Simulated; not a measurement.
# AgO: from the listed structure to its properties, part 2 of 3

Aim: for AgO, relax cell and atoms.

DFT r2SCAN, scalar-relativistic, plane waves, PAW. Earlier steps stand in the parts before.

## Step 3: A loose first relaxation

Input file input.yaml:

```yaml
crystal:
  lattice:
    - [2.926, -1.739, 0.0]
    - [2.926, 1.739, 0.0]
    - [-1.65238, 0.0, 5.24067]
  atoms:
    - { symbol: Ag, position: [0.0, 0.5, 0.0] }
    - { symbol: Ag, position: [0.5, 0.0, 0.5] }
    - { symbol: O, position: [0.916, 0.084, 0.25] }
    - { symbol: O, position: [0.084, 0.916, 0.75] }
basis:
  ecutwfc: 500
kpoints:
  mp_grid: { grid: [6, 6, 4] }
hamiltonian:
  xc: r2scan
scf:
  occupations: { method: gaussian, width: 0.1 }
output:
  forces: true
  stress: true
  eigenvalues: true
relax:
  adjacent_minimum: "off"
  f_tol: 0.05
  max_steps: 80
  cell: { stress_tol: 0.5 }
```

Command:

```bash
dft run input.yaml --threads 1 --pin off --max-ram 2560MiB --backend cpu --events-out ev --progress --plain --runs-dir out
```

Standard output:

```text
Warning: RAYON_NUM_THREADS=1 ignored (pool sized by the plan → 1); use --threads N
Engine: dft, aarch64-unknown-linux-gnu
Pseudopotentials: kind: paw
Pseudopotential: Ag, paw, valence charge 19, recommended cutoff 500 eV (meta_gga), Ag.paw
Pseudopotential: O, paw, valence charge 6, recommended cutoff 500 eV (meta_gga), O.paw
Functional definition: r2SCAN
  parameter k0 = 0.174
  parameter k1 = 0.065
  parameter a1 = 4.9479
  exchange = r2scan_x(k0 = k0, k1 = k1, a1 = a1)
  correlation = r2scan_c
Crystal: 4 atoms, lattice volume = 53.332 Å³
Basis set: ecut = 500 eV, 1363 PW (Γ), exchange–correlation on 100×100×180 points (64 copies of the dense FFT grid, shifted against one another)
Bands: 30, of which v1, the nominal top of the filled ones, is band 25 counted from 1 (24 counted from 0)
Symmetry: 4 space group operations
Space group: C2/c (ITA 15), of the structure as read, at distance tolerance 3.8e-5 Å
k-points: 47 of 144
Non-local potential: Ag, projectors of the file, l = 0: 3, l = 1: 2, l = 2: 2, l = 3: 1
Non-local potential: O, projectors of the file, l = 0: 2, l = 1: 2, l = 2: 1
PAW form: soft (Blöchl's): semilocal exchange-correlation on the pseudo side does not see the compensation charge
PAW frozen core: Ag, regenerated for the run's functional (the file was generated under x = pbe(κ = 0.804, μ = 0.2195149727645171), c = pbe(β = 0.06672455060314922))
PAW frozen core: O, regenerated for the run's functional (the file was generated under x = pbe(κ = 0.804, μ = 0.2195149727645171), c = pbe(β = 0.06672455060314922))
PAW one-centre angular grid: Ag, 590 points (default); XC on 160 Gauss nodes
PAW one-centre angular grid: O, 302 points (default); XC on 160 Gauss nodes
Initial density: superposition of atomic densities (neutral atoms: chi_scale 0, normalization atom), corrected by the library's trained network
Initial wavefunctions: pseudopotential atomic-orbital guess
Functional: x = r2scan, c = r2scan; τ floored in thin density (d = 2e-4 eV/Å³)
SCF iter   1: F=—  HF=-16340.095042 eV  |F-HF|=—  |Δ(HF+E_count)|=         —  Δρ=9.77e-3  dr2=2.58e-2  dr2_τ=7.85e-2  ethr=1.77e-3  ⟨swp⟩=5.3  Hψ=4925  notcnv=0
preconditioner: auto → Kerker (q_TF=auto, 2.699 Å⁻¹)  [metal: Δε(μ)=0.034 eV  Ē_g=11.626 eV  σ=0.100 eV  W_gap=0.19  n_scr=20 (ndim 8)  ℏωp=29.6 eV  f_vac=0.000  D(μ)=1.86/eV (n_scr^D=16)]
SCF iter   2: F=—  HF=-16340.117297 eV  |F-HF|=—  |Δ(HF+E_count)|=   2.23e-2  Δρ=5.69e-3  dr2=8.54e-3  dr2_τ=1.05e-3  ethr=5.17e-5  ⟨swp⟩=2.0  Hψ=2804  notcnv=0  defer=16
SCF iter   3: F=—  HF=-16340.117001 eV  |F-HF|=—  |Δ(HF+E_count)|=   2.96e-4  Δρ=8.65e-4  dr2=4.02e-4  dr2_τ=4.07e-5  ethr=1.71e-5  ⟨swp⟩=1.0  Hψ=1395  notcnv=0  defer=16
SCF iter   4: F=—  HF=-16340.117037 eV  |F-HF|=—  |Δ(HF+E_count)|=   3.67e-5  Δρ=3.81e-4  dr2=6.23e-5  dr2_τ=6.22e-6  ethr=8.05e-7  ⟨swp⟩=2.7  Hψ=2721  notcnv=0  defer=16
SCF iter   5: F=—  HF=-16340.117056 eV  |F-HF|=—  |Δ(HF+E_count)|=   1.91e-5  Δρ=2.09e-4  dr2=1.62e-5  dr2_τ=2.34e-6  ethr=1.25e-7  ⟨swp⟩=2.7  Hψ=2434  notcnv=0  defer=16
SCF iter   6: F=—  HF=-16340.117059 eV  |F-HF|=—  |Δ(HF+E_count)|=   2.94e-6  Δρ=7.03e-5  dr2=2.31e-6  dr2_τ=1.80e-7  ethr=3.24e-8  ⟨swp⟩=2.0  Hψ=2195  notcnv=0  defer=16
SCF iter   7: F=—  HF=-16340.117059 eV  |F-HF|=—  |Δ(HF+E_count)|=   4.59e-8  Δρ=1.72e-5  dr2=1.50e-7  dr2_τ=1.73e-8  ethr=4.63e-9  ⟨swp⟩=2.4  Hψ=2100  notcnv=0  defer=16
SCF iter   8: F=-16340.117059 eV  HF=-16340.117059 eV  |F-HF|=7.51e-9  |Δ(HF+E_count)|=   9.90e-9  Δρ=5.60e-6  dr2=1.66e-8  dr2_τ=4.95e-10  ethr=2.00e-10  ⟨swp⟩=5.4  Hψ=4733  notcnv=0
SCF 1 converged in 8 iterations: F = -16340.117059 eV  dr2 = 1.66e-8
relax step   1: F+E_penalty+E_count = -16340.11705926 eV  Δ(F+E_penalty+E_count) = +0.000e0 eV  max|allowed force component| = 7.026e-1 eV/Å  Δτ_max = 0.0000 Å  P = -0.017 GPa  Ω = 53.332 Å³  (8 SCF iters, dr2 threshold 1.00e-7 eV, accepted)
Crystal: 4 atoms, lattice volume = 52.183 Å³
Basis set: ecut = 500 eV, 1313 PW (Γ), exchange–correlation on 100×100×180 points (64 copies of the dense FFT grid, shifted against one another)
Initial density: handed on by an earlier stage of this run
Initial wavefunctions: those handed on with the density
iter 1 solved again at ethr=2.09e-5 eV; its pass at ethr=3.10e-3 eV (dr2=1.05e-2 eV) is discarded
SCF iter   1: F=—  HF=-16340.098864 eV  |F-HF|=—  |Δ(HF+E_count)|=         —  Δρ=8.60e-3  dr2=1.07e-2  dr2_τ=2.86e-1  ethr=2.09e-5  ⟨swp⟩=2.0  Hψ=6960  notcnv=0
preconditioner: auto → Kerker (q_TF=auto, 2.709 Å⁻¹)  [metal: Δε(μ)=0.007 eV  Ē_g=11.764 eV  σ=0.100 eV  W_gap=0.04  n_scr=20 (ndim 8)  ℏωp=30.0 eV  f_vac=0.000  D(μ)=1.91/eV (n_scr^D=16)]
SCF iter   2: F=—  HF=-16340.294519 eV  |F-HF|=—  |Δ(HF+E_count)|=   1.96e-1  Δρ=3.80e-3  dr2=2.42e-3  dr2_τ=5.11e-4  ethr=2.09e-5  ⟨swp⟩=2.0  Hψ=2822  notcnv=0
SCF iter   3: F=—  HF=-16340.294928 eV  |F-HF|=—  |Δ(HF+E_count)|=   4.09e-4  Δρ=1.36e-3  dr2=3.96e-4  dr2_τ=9.12e-5  ethr=4.84e-6  ⟨swp⟩=2.4  Hψ=2165  notcnv=0
SCF iter   4: F=—  HF=-16340.295015 eV  |F-HF|=—  |Δ(HF+E_count)|=   8.68e-5  Δρ=3.46e-4  dr2=4.30e-5  dr2_τ=6.22e-6  ethr=7.91e-7  ⟨swp⟩=2.8  Hψ=2209  notcnv=0
SCF iter   5: F=—  HF=-16340.295033 eV  |F-HF|=—  |Δ(HF+E_count)|=   1.82e-5  Δρ=1.57e-4  dr2=9.86e-6  dr2_τ=8.37e-7  ethr=8.60e-8  ⟨swp⟩=2.7  Hψ=2403  notcnv=0
SCF iter   6: F=—  HF=-16340.295037 eV  |F-HF|=—  |Δ(HF+E_count)|=   3.60e-6  Δρ=4.65e-5  dr2=1.08e-6  dr2_τ=7.10e-8  ethr=1.97e-8  ⟨swp⟩=2.6  Hψ=2307  notcnv=0
SCF iter   7: F=-16340.295037 eV  HF=-16340.295037 eV  |F-HF|=1.28e-8  |Δ(HF+E_count)|=   1.13e-7  Δρ=1.52e-5  dr2=1.09e-7  dr2_τ=7.10e-9  ethr=8.00e-10  ⟨swp⟩=4.9  Hψ=5441  notcnv=0
SCF 2 converged in 7 iterations: F = -16340.295037 eV  dr2 = 1.09e-7
relax step   2: F+E_penalty+E_count = -16340.29503663 eV  Δ(F+E_penalty+E_count) = -1.780e-1 eV  max|allowed force component| = 4.240e-1 eV/Å  Δτ_max = 0.0287 Å  P = +1.261 GPa  Ω = 52.183 Å³  energy of the carried Pulay correction = +7.216e-4 eV  (7 SCF iters, dr2 threshold 4.00e-7 eV, accepted)
Crystal: 4 atoms, lattice volume = 52.843 Å³
Basis set: ecut = 500 eV, 1335 PW (Γ), exchange–correlation on 100×100×180 points (64 copies of the dense FFT grid, shifted against one another)
iter 1 solved again at ethr=3.11e-5 eV; its pass at ethr=3.10e-3 eV (dr2=1.56e-2 eV) is discarded
SCF iter   1: F=—  HF=-16340.106661 eV  |F-HF|=—  |Δ(HF+E_count)|=         —  Δρ=1.04e-2  dr2=1.57e-2  dr2_τ=3.66e-1  ethr=3.11e-5  ⟨swp⟩=1.0  Hψ=7649  notcnv=0
preconditioner: auto → Kerker (q_TF=auto, 2.703 Å⁻¹)  [metal: Δε(μ)=0.018 eV  Ē_g=11.679 eV  σ=0.100 eV  W_gap=0.10  n_scr=20 (ndim 8)  ℏωp=29.8 eV  f_vac=0.003  D(μ)=1.81/eV (n_scr^D=16)]
SCF iter   2: F=—  HF=-16340.414094 eV  |F-HF|=—  |Δ(HF+E_count)|=   3.07e-1  Δρ=4.55e-3  dr2=3.90e-3  dr2_τ=5.61e-4  ethr=3.11e-5  ⟨swp⟩=2.0  Hψ=2820  notcnv=0
SCF iter   3: F=—  HF=-16340.414628 eV  |F-HF|=—  |Δ(HF+E_count)|=   5.34e-4  Δρ=1.66e-3  dr2=6.93e-4  dr2_τ=8.18e-5  ethr=7.80e-6  ⟨swp⟩=2.0  Hψ=2382  notcnv=0
SCF iter   4: F=—  HF=-16340.414777 eV  |F-HF|=—  |Δ(HF+E_count)|=   1.50e-4  Δρ=3.11e-4  dr2=3.43e-5  dr2_τ=5.80e-6  ethr=1.39e-6  ⟨swp⟩=2.1  Hψ=2129  notcnv=0
SCF iter   5: F=—  HF=-16340.414795 eV  |F-HF|=—  |Δ(HF+E_count)|=   1.79e-5  Δρ=1.42e-4  dr2=7.29e-6  dr2_τ=9.50e-7  ethr=6.86e-8  ⟨swp⟩=2.0  Hψ=2192  notcnv=0
SCF iter   6: F=—  HF=-16340.414797 eV  |F-HF|=—  |Δ(HF+E_count)|=   2.06e-6  Δρ=6.90e-5  dr2=1.85e-6  dr2_τ=2.20e-7  ethr=1.46e-8  ⟨swp⟩=2.0  Hψ=2212  notcnv=0
SCF iter   7: F=-16340.414797 eV  HF=-16340.414797 eV  |F-HF|=5.51e-8  |Δ(HF+E_count)|=   3.02e-8  Δρ=2.51e-5  dr2=1.82e-7  dr2_τ=1.45e-8  ethr=8.00e-10  ⟨swp⟩=2.4  Hψ=4969  notcnv=0
SCF 3 converged in 7 iterations: F = -16340.414797 eV  dr2 = 1.82e-7
relax step   3: F+E_penalty+E_count = -16340.41479740 eV  Δ(F+E_penalty+E_count) = -1.198e-1 eV  max|allowed force component| = 1.152e-1 eV/Å  Δτ_max = 0.0127 Å  P = -0.329 GPa  Ω = 52.843 Å³  energy of the carried Pulay correction = +3.052e-4 eV  (7 SCF iters, dr2 threshold 4.00e-7 eV, accepted)
[... 12 lines left out ...]
relax step   4: F+E_penalty+E_count = -16340.43466153 eV  Δ(F+E_penalty+E_count) = -1.986e-2 eV  max|allowed force component| = 2.957e-2 eV/Å  Δτ_max = 0.0616 Å  P = +1.753 GPa  Ω = 53.149 Å³  energy of the carried Pulay correction = +1.141e-4 eV  (7 SCF iters, dr2 threshold 4.00e-7 eV, accepted)
[... 11 lines left out ...]
relax step   5: F+E_penalty+E_count = -16340.44760211 eV  Δ(F+E_penalty+E_count) = -1.294e-2 eV  max|allowed force component| = 4.910e-2 eV/Å  Δτ_max = 0.0866 Å  P = -1.076 GPa  Ω = 55.625 Å³  energy of the carried Pulay correction = -1.393e-3 eV  (6 SCF iters, dr2 threshold 4.00e-7 eV, accepted)
[... 11 lines left out ...]
relax step   6: F+E_penalty+E_count = -16340.45603151 eV  Δ(F+E_penalty+E_count) = -8.429e-3 eV  max|allowed force component| = 3.834e-3 eV/Å  Δτ_max = 0.0283 Å  P = -0.045 GPa  Ω = 55.733 Å³  energy of the carried Pulay correction = -1.458e-3 eV  (6 SCF iters, dr2 threshold 4.00e-7 eV, accepted)
[... 12 lines left out ...]
relax step   7: F+E_penalty+E_count = -16340.45778858 eV  Δ(F+E_penalty+E_count) = -1.757e-3 eV  max|allowed force component| = 2.389e-3 eV/Å  Δτ_max = 0.0362 Å  P = -0.013 GPa  Ω = 56.149 Å³  energy of the carried Pulay correction = -1.704e-3 eV  (7 SCF iters, accepted)
Basis set: ecut = 500 eV, 1415 PW (Γ), exchange–correlation on 96×96×180 points (64 copies of the dense FFT grid, shifted against one another)
Initial wavefunctions: pseudopotential atomic-orbital guess (no wavefunctions were taken with the density)
iter 1 solved again at ethr=1.82e-7 eV; its pass at ethr=3.10e-3 eV (dr2=9.08e-5 eV) is discarded
SCF iter   1: F=—  HF=-16340.467952 eV  |F-HF|=—  |Δ(HF+E_count)|=         —  Δρ=1.02e-3  dr2=5.47e-5  dr2_τ=3.10e-4  ethr=1.82e-7  ⟨swp⟩=3.0  Hψ=8475  notcnv=0
preconditioner: auto → LDOS  [metal: Δε(μ)=0.051 eV  Ē_g=11.522 eV  σ=0.100 eV  W_gap=0.28  n_scr=20 (ndim 8)  ℏωp=28.9 eV  f_vac=0.038  D(μ)=1.37/eV (n_scr^D=6)  β→1.0]
SCF iter   2: F=—  HF=-16340.468796 eV  |F-HF|=—  |Δ(HF+E_count)|=   8.44e-4  Δρ=1.18e-4  dr2=3.21e-6  dr2_τ=9.11e-7  ethr=1.09e-7  ⟨swp⟩=2.0  Hψ=2211  notcnv=0
SCF iter   3: F=—  HF=-16340.468800 eV  |F-HF|=—  |Δ(HF+E_count)|=   4.20e-6  Δρ=1.89e-5  dr2=7.79e-8  dr2_τ=5.16e-8  ethr=6.42e-9  ⟨swp⟩=2.2  Hψ=2323  notcnv=0
SCF iter   4: F=—  HF=-16340.468800 eV  |F-HF|=—  |Δ(HF+E_count)|=   2.81e-8  Δρ=8.25e-6  dr2=2.69e-8  dr2_τ=2.56e-9  ethr=8.00e-12  ⟨swp⟩=6.0  Hψ=6460  notcnv=0
SCF iter   5: F=-16340.468800 eV  HF=-16340.468800 eV  |F-HF|=1.20e-10  |Δ(HF+E_count)|=   8.56e-9  Δρ=1.00e-6  dr2=3.72e-10  dr2_τ=7.22e-11  ethr=8.00e-12  ⟨swp⟩=3.0  Hψ=5512  notcnv=0
SCF 8 converged in 5 iterations: F = -16340.468800 eV  dr2 = 3.72e-10
relax step   8: F+E_penalty+E_count = -16340.46879992 eV  Δ(F+E_penalty+E_count) = -1.101e-2 eV  max|allowed force component| = 1.635e-3 eV/Å  Δτ_max = 0.0000 Å  P = +0.257 GPa  Ω = 56.149 Å³  stress off target by 4.65e-1 GPa  SCF on the basis re-selected at this cell (its energy is not comparable with the rows above)  (5 SCF iters)
basis re-selected at this cell: Δ(F+E_penalty+E_count) = -1.101e-2 eV, ΔP = +0.271 GPa vs the last step (what re-selecting the basis moved, of the pressure what is left beyond the Pulay correction that the steps carried, after the strain that the cell walked since its last selection, with what the two solves' SCF thresholds leave and, on support functions, any second-order correction that the steps lacked; it is no measure of the basis error at this ecutwfc). The dense FFT grid was sized anew with the basis: this SCF ran on 24×24×45 points, the steps before it on 25×25×45, so part of this shift can come from that change (see relax.cell in the input reference). This SCF's stress stands 4.65e-1 GPa from its target on what of the cell is left free (relax.cell.stress_tol is 5.00e-1 GPa) and its largest allowed force component is 1.64e-3 eV/Å (relax.f_tol is 5.00e-2 eV/Å): within both
SCF converged after 5 iterations
Free energy (F): -16340.468800 eV
Harris-Foulkes:  -16340.468800 eV  (|F-HF|=1.20e-10)
Internal energy: -16340.461965 eV  (E = F + TS)
E sigma→0 (E₀):  -16340.465382 eV
Entropy (-TS):   -0.006835 eV (-1.709 meV/atom)
Fermi energy:    11.239096 eV
--- Per-component energies (eV) ---
  E_band       = -693.236476
  E_kinetic    = 1398.567201
  E_local      = -5883.476862  (includes V_loc(G=0)·N_el)
  E_nonlocal   = 260.250959
  E_hartree    = 2567.551036
  E_xc         = -499.932894
  E_vxc        = -731.582656  (∫ρ·V_xc dr)
  E_paw        = -8161.608627  (= ΣΔE_a)
  E_vpaw       = -923.027005  (= ΣTr[D̂ρ^β])
  E_aug_tail   = 0.001943  (compensation charges beyond the density's cutoff)
  E_vtau       = 50.929382  (kinetic-family band-sum trace: ∫τ·v_τ [+ j·A + Jᵃ·Aᵃ] dr)
  E_ewald      = -6020.732218
  E_core_change = -1.082503  (= ΣΔE_core)
  E_smearing   = -0.006835  (= −TS)
  E_closure    = -0.000000  (closes the sum)
  Σ components = -16340.468800   (vs F -16340.468800, Δ=0.00e0)
--- Forces (eV/Å), atoms counted from 1 ---
  atom   1  Ag     0.00000000     0.00000000    -0.00000000
  atom   2  Ag     0.00000000     0.00000000     0.00000000
  atom   3  O      0.00000000     0.00163531    -0.00000000
  atom   4  O      0.00000000    -0.00163531     0.00000000
  max |Σ_I F_I| component: 5.68e-29 eV/Å
--- Stress (GPa, compression-positive) ---
        0.016865      -0.000000       0.232227
       -0.000000       0.465324      -0.000000
        0.232227      -0.000000       0.290205
  P = ⅓ Tr σ = 0.2575 GPa (2.575 kbar)
--- Band table (eV; the first three rows and the last of 47) ---
  k-point 0: bands = ["-82.9307", "-82.9297", "-45.6080", "-45.6035", "-45.5850", "-45.5724", "-45.4105", "-45.4083", "-8.6647", "-7.7785", "3.5490", "4.6769", "5.1922", "6.5084", "6.6183", "6.9299", "7.4007", "7.5735", "7.6637", "7.7840", "8.0242", "8.0635", "8.6656", "9.1315", "11.5771", "12.2703", "12.4256", "16.8576", "18.7061", "24.4678"]
  k-point 1: bands = ["-82.9306", "-82.9299", "-45.6068", "-45.6037", "-45.5837", "-45.5747", "-45.4102", "-45.4087", "-8.5480", "-7.9236", "3.9746", "4.7985", "5.1889", "6.2117", "6.5907", "6.7203", "7.1132", "7.1201", "7.5775", "7.5987", "8.4007", "8.6261", "8.8171", "8.9105", "11.4691", "11.9972", "13.1931", "15.9662", "20.1048", "24.6868"]
  k-point 2: bands = ["-82.9302", "-82.9302", "-45.6048", "-45.6048", "-45.5797", "-45.5797", "-45.4094", "-45.4094", "-8.2498", "-8.2498", "5.0433", "5.0433", "5.0803", "5.0803", "6.5143", "6.5143", "6.9739", "6.9739", "7.5767", "7.5767", "8.4797", "8.4797", "9.1702", "9.1702", "11.4983", "11.4983", "14.6129", "14.6129", "22.7243", "22.7243"]
  k-point 46: bands = ["-82.9281", "-82.9281", "-45.6260", "-45.6260", "-45.5792", "-45.5792", "-45.4273", "-45.4273", "-7.9500", "-7.9500", "5.2354", "5.2354", "5.4787", "5.4787", "5.6616", "5.6616", "7.0923", "7.0923", "7.7672", "7.7672", "8.9544", "8.9544", "9.3166", "9.3166", "10.6205", "10.6205", "16.4533", "16.4533", "20.0290", "20.0290"]
--- Relaxed structure (7 steps of the walk, 7 accepted, 1 SCFs on fresh bases) ---
  F+E_penalty+E_count = -16340.46879992 eV   max|allowed force component| = 1.635e-3 eV/Å   (the final SCF, on the basis selected at the relaxed cell)
  cell:  # Å, volume = 56.1491 Å³
    - [2.5227056779528567, -1.998214300141855, 0.2287269943038253]
    - [2.5227056779528567, 1.998214300141855, 0.2287269943038253]
    - [-1.0149643577913579, -9.464500870440242e-32, 5.4773206535991745]
  atoms:
    - { symbol: Ag, position: [1.3010426069826053e-17, 0.49999999999999994, -3.469446951953614e-18] }
    - { symbol: Ag, position: [0.49999999999999994, -2.7755575615628914e-17, 0.49999999999999994] }
    - { symbol: O, position: [0.9652807435388604, 0.03471925646113925, 0.24999999999999994] }
    - { symbol: O, position: [0.03471925646113927, 0.9652807435388604, 0.7499999999999999] }
```

Wall time 85 s (1 thread of Arm Neoverse V1, shared host); peak memory 0.49 GiB.

The steps of the relaxation:

```csv
step,E - E(step 1) (eV/cell),largest force component (eV/Å),pressure (GPa),volume (Å³)
1,0.0000,0.7026,-0.02,53.33
2,-0.1780,0.4240,1.26,52.18
3,-0.2977,0.1152,-0.33,52.84
4,-0.3176,0.0296,1.75,53.15
5,-0.3305,0.0491,-1.08,55.62
6,-0.3390,0.0038,-0.05,55.73
7,-0.3407,0.0024,-0.01,56.15
8,-0.3517,0.0016,0.26,56.15
```

Step 1 is the start. Step 8 repeats the geometry before it on a plane-wave basis chosen anew for that cell, so its energy need not be comparable with the rows above.

Lengths and angles in the start's conventional setting:

|  | before | after | change |
| --- | --- | --- | --- |
| a (Å) | 5.852 | 5.066 | -13.4 % |
| b (Å) | 3.478 | 3.996 | +14.9 % |
| c (Å) | 5.495 | 5.571 | +1.4 % |
| β (°) | 107.50 | 95.32 | -11.3 % |
| volume (Å³/atom) | 13.33 | 14.04 | +5.3 % |
| shortest distance (Å) | 2.042 | 2.124 | +4.0 % |
| space group (0.01 Å) | C2/c | C2/c | same |

The run keeps the 4 symmetry operations of the start, so it could not have lowered the symmetry.

[end of part 2 of 3]
